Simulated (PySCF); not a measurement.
# GeO (SMILES [O]=[Ge]) at TPSS/cc-pVTZ

What is the vertical ionisation energy of GeO at TPSS/cc-pVTZ? 

The calculation is run with PySCF 2.14.0.

9 further runs of the same task are left out: 3 that didn't finish, 6 set aside as unsound or not needed.

**Experimental background.**

Germanium monoxide is a closed-shell diatomic with ten valence electrons, isovalent with CO and SiO, and it has a short, strong and polar multiple bond.

The equilibrium Ge–O distance in the X ¹Σ⁺ ground state, compiled from spectroscopy, is 1.625 Å [2]. Two other reference works give 1.651 Å [3] and 1.650 Å [4] for the gaseous molecule. These are old values, too long by about 0.03 Å, and the shorter distance is the one to set beside a computed equilibrium geometry.

The harmonic wavenumber ωₑ of the ground state is 986.49 cm⁻¹, also a compiled spectroscopic value [2]. The observed stretching fundamental of ⁷⁴Ge¹⁶O in an inert gas matrix is 973 cm⁻¹ [5]. The two are different quantities: anharmonicity lowers the fundamental by roughly 9 cm⁻¹, and the matrix can shift it further. A harmonic calculation therefore belongs beside ωₑ.

For the strength of the bond, reference works give 669 kJ/mol [6] and, in an older compilation, a dissociation energy of 6.89 eV [7]; on a common scale they differ by about 4 kJ/mol. Both are somewhat higher than the later accepted value of roughly 660 kJ/mol. The polarity of the bond appears in a total dipole moment of 3.282 D for the gaseous molecule [1].

The compiled standard entropy of the gas, 219.91 J/(mol K) [8], is an old value, lower than later tables by about 4 J/(mol K).

Sources

[1] a printed reference work, on electric dipole moments of small molecules
[2] a printed reference work, on spectroscopic constants of ground-state diatomic molecules
[3] a printed reference work, on bond energies and lengths of gaseous monoxides
[4] a printed reference work, on bond properties of heteronuclear diatomic molecules
[5] a printed reference work, on vibrational frequencies of diatomic molecules and radicals
[6] a printed reference work, on melting points, boiling points and bond dissociation energies
[7] a printed reference work, on electron affinities and diatomic molecule dissociation energies
[8] a printed reference work, on germanium electrode potentials and thermodynamic data

This is context; the session makes no direct comparison.

## Step 1: The structure to begin with

GeO: 2 atoms, total charge 0, spin state singlet. SMILES: `[O]=[Ge]`. Geometry: relaxed at PBE0-D4/def2-TZVP.

Bond lengths: O1–Ge2 1.623 Å.

## Step 2: The energy at TPSS/cc-pVTZ

run.py reads:

```python
from pyscf import gto, dft

mol = gto.M(
    atom='''
O        0.000000       0.000000      -0.023040
Ge       0.000000       0.000000       1.599530
''',
    verbose=4,
    max_memory=1860,
    basis='cc-pvtz',
)

ks = dft.RKS(mol)
ks.xc = 'tpss'
ks.grids.level = 5
ks.conv_tol = 1e-10
ks.kernel()
if not ks.converged:
    ks = ks.newton().run(ks.mo_coeff, ks.mo_occ)

energy = ks.e_tot
print('E = %.10f Eh' % energy)
```

Launch:

```bash
$ OMP_NUM_THREADS=1 python run.py
```

Output:

```text
PySCF version 2.14.0

[INPUT] num. atoms = 2
[INPUT] num. electrons = 40
[INPUT] charge = 0
[INPUT] spin (= nelec alpha-beta = 2S) = 0
[INPUT] symmetry False subgroup None
[INPUT] Mole.unit = angstrom
[INPUT] Symbol           X                Y                Z      unit          X                Y                Z       unit  Magmom
[INPUT]  1 O      0.000000000000   0.000000000000  -0.023040000000 AA    0.000000000000   0.000000000000  -0.043539289910 Bohr   0.0
[INPUT]  2 Ge     0.000000000000   0.000000000000   1.599530000000 AA    0.000000000000   0.000000000000   3.022673628026 Bohr   0.0

nuclear repulsion = 83.4906142696586
number of shells = 19
number of NR pGTOs = 153
number of NR cGTOs = 73
basis = cc-pvtz
ecp = {}

******** <class 'pyscf.dft.rks.RKS'> ********
method = RKS
initial guess = minao
damping factor = 0
level_shift factor = 0
DIIS = <class 'pyscf.scf.diis.CDIIS'>
diis_start_cycle = 1
diis_space = 8
diis_damp = 0
SCF conv_tol = 1e-10
SCF conv_tol_grad = None
SCF max_cycles = 50
direct_scf = True
direct_scf_tol = 1e-13
XC library pyscf.dft.libxc version 7.0.0
    S. Lehtola, C. Steigemann, M. J.T. Oliveira, and M. A.L. Marques.,  SoftwareX 7, 1–5 (2018)
XC functionals = tpss
    J. Tao, J. P. Perdew, V. N. Staroverov, and G. E. Scuseria.,  Phys. Rev. Lett. 91, 146401 (2003)
    J. Tao, J. P. Perdew, V. N. Staroverov, and G. E. Scuseria.,  Phys. Rev. Lett. 91, 146401 (2003)
radial grids:
    Treutler-Ahlrichs [JCP 102, 346 (1995); DOI:10.1063/1.469408] (M4) radial grids

becke partition: Becke, JCP 88, 2547 (1988); DOI:10.1063/1.454033
pruning grids: <function nwchem_prune>
grids dens level: 5
symmetrized grids: False
atomic radii adjust function: <function treutler_atomic_radii_adjust>
small_rho_cutoff = 0
Set gradient conv threshold to 1e-05
Initial guess from minao.
tot grids = 87720
init E= -2151.71480015733
  HOMO = -0.306444519785536  LUMO = -0.102561445184423  gap/eV = 5.54794
cycle= 1 E= -2151.92259571571  delta_E= -0.208  |g|= 1.33  |ddm|= 1.34
  HOMO = -0.0561466918887099  LUMO = 0.0778202029148289  gap/eV = 3.64542
cycle= 2 E= -2146.00935774135  delta_E= 5.91  |g|= 3.72  |ddm|= 2.96
  HOMO = -0.274350818711294  LUMO = -0.0917942876213907  gap/eV = 4.96762
cycle= 3 E= -2152.17490868542  delta_E= -6.17  |g|= 0.578  |ddm|= 2.81
  HOMO = -0.238661890178114  LUMO = -0.0881943049134557  gap/eV = 4.09443
cycle= 4 E= -2152.19851436525  delta_E= -0.0236  |g|= 0.631  |ddm|= 0.705
  HOMO = -0.260822520860055  LUMO = -0.10259589838816  gap/eV = 4.30557
cycle= 5 E= -2152.26519195617  delta_E= -0.0667  |g|= 0.243  |ddm|= 0.216
  HOMO = -0.258785581403229  LUMO = -0.0986773512925119  gap/eV = 4.35677
cycle= 6 E= -2152.27426015684  delta_E= -0.00907  |g|= 0.158  |ddm|= 0.0653
  HOMO = -0.265718970203721  LUMO = -0.100822206967362  gap/eV = 4.48707
cycle= 7 E= -2152.27961242204  delta_E= -0.00535  |g|= 0.0127  |ddm|= 0.0646
  HOMO = -0.265580636315955  LUMO = -0.100613298429904  gap/eV = 4.48899
cycle= 8 E= -2152.27964684037  delta_E= -3.44e-05  |g|= 0.0028  |ddm|= 0.00528
  HOMO = -0.265643243554409  LUMO = -0.10057697052689  gap/eV = 4.49168
cycle= 9 E= -2152.27964851406  delta_E= -1.67e-06  |g|= 0.000141  |ddm|= 0.0014
  HOMO = -0.265678400990371  LUMO = -0.100606592163302  gap/eV = 4.49183
cycle= 10 E= -2152.27964851877  delta_E= -4.71e-09  |g|= 2.89e-05  |ddm|= 0.000154
  HOMO = -0.265675480398858  LUMO = -0.100604657069107  gap/eV = 4.49181
cycle= 11 E= -2152.27964851894  delta_E= -1.73e-10  |g|= 1.76e-06  |ddm|= 1.37e-05
  HOMO = -0.26567545924509  LUMO = -0.100604717343001  gap/eV = 4.49180
cycle= 12 E= -2152.27964851894  delta_E= -9.09e-13  |g|= 2.14e-07  |ddm|= 1.06e-06
  HOMO = -0.265675503173286  LUMO = -0.100604725051389  gap/eV = 4.49180
Extra cycle  E= -2152.27964851894  delta_E= 1.36e-12  |g|= 1e-06  |ddm|= 5.25e-07
converged SCF energy = -2152.27964851894
E = -2152.2796485189 Eh
```

Wall time 13 s (1 thread of Arm Neoverse V1, shared host); peak memory 0.37 GiB.

## Step 3: The doublet cation

job.py reads:

```python
from pyscf import gto, dft

molecule = gto.M(
    atom='''
O      0.000000     0.000000    -0.043539
Ge     0.000000     0.000000     3.022674
''',
    spin=1,
    max_memory=1860,
    charge=1,
    basis='cc-pvtz',
    unit='bohr',
    verbose=3,
)

mf = dft.UKS(molecule, xc='tpss')
mf.conv_tol = 1e-10
mf.grids.level = 5
mf.kernel()
if not mf.converged:
    mf = mf.newton().run(mf.mo_coeff, mf.mo_occ)

e_tot = mf.e_tot
print('E(%s) = %.9f' % ('TPSS', e_tot))
```

Launch:

```bash
$ OMP_NUM_THREADS=1 python job.py
```

Output:

```text
WARN: HOMO -0.30644452132765 >= LUMO -0.306444521327649

converged SCF energy = -2151.8786152227  <S^2> = 0.75643582  2S+1 = 2.0064255
E(TPSS) = -2151.878615223
```

Run time: 23 s. Hardware: 1 thread of Arm Neoverse V1, shared host; peak memory 0.38 GiB.

## Step 4: Outcome

At TPSS/cc-pVTZ:

```
                                          quantity           value
                         singlet GeO: total energy  -2152.27965 Eh
                        singlet GeO: dipole moment          2.88 D
                          singlet GeO: HOMO energy        -7.23 eV
                          singlet GeO: LUMO energy        -2.74 eV
                        singlet GeO: HOMO–LUMO gap         4.49 eV
                      doublet cation: total energy  -2151.87862 Eh
doublet cation: HOMO energy (highest over α and β)       -15.75 eV
 doublet cation: LUMO energy (lowest over α and β)       -14.60 eV
                              doublet cation: ⟨S²⟩           0.756
vertical ionisation energy (to the doublet cation)       10.913 eV
```

**Reading.** The vertical ionisation energy comes to 10.91 eV (1053 kJ/mol). −ε(HOMO) before ionisation, 7.23 eV, is 3.68 eV below this ionisation energy.
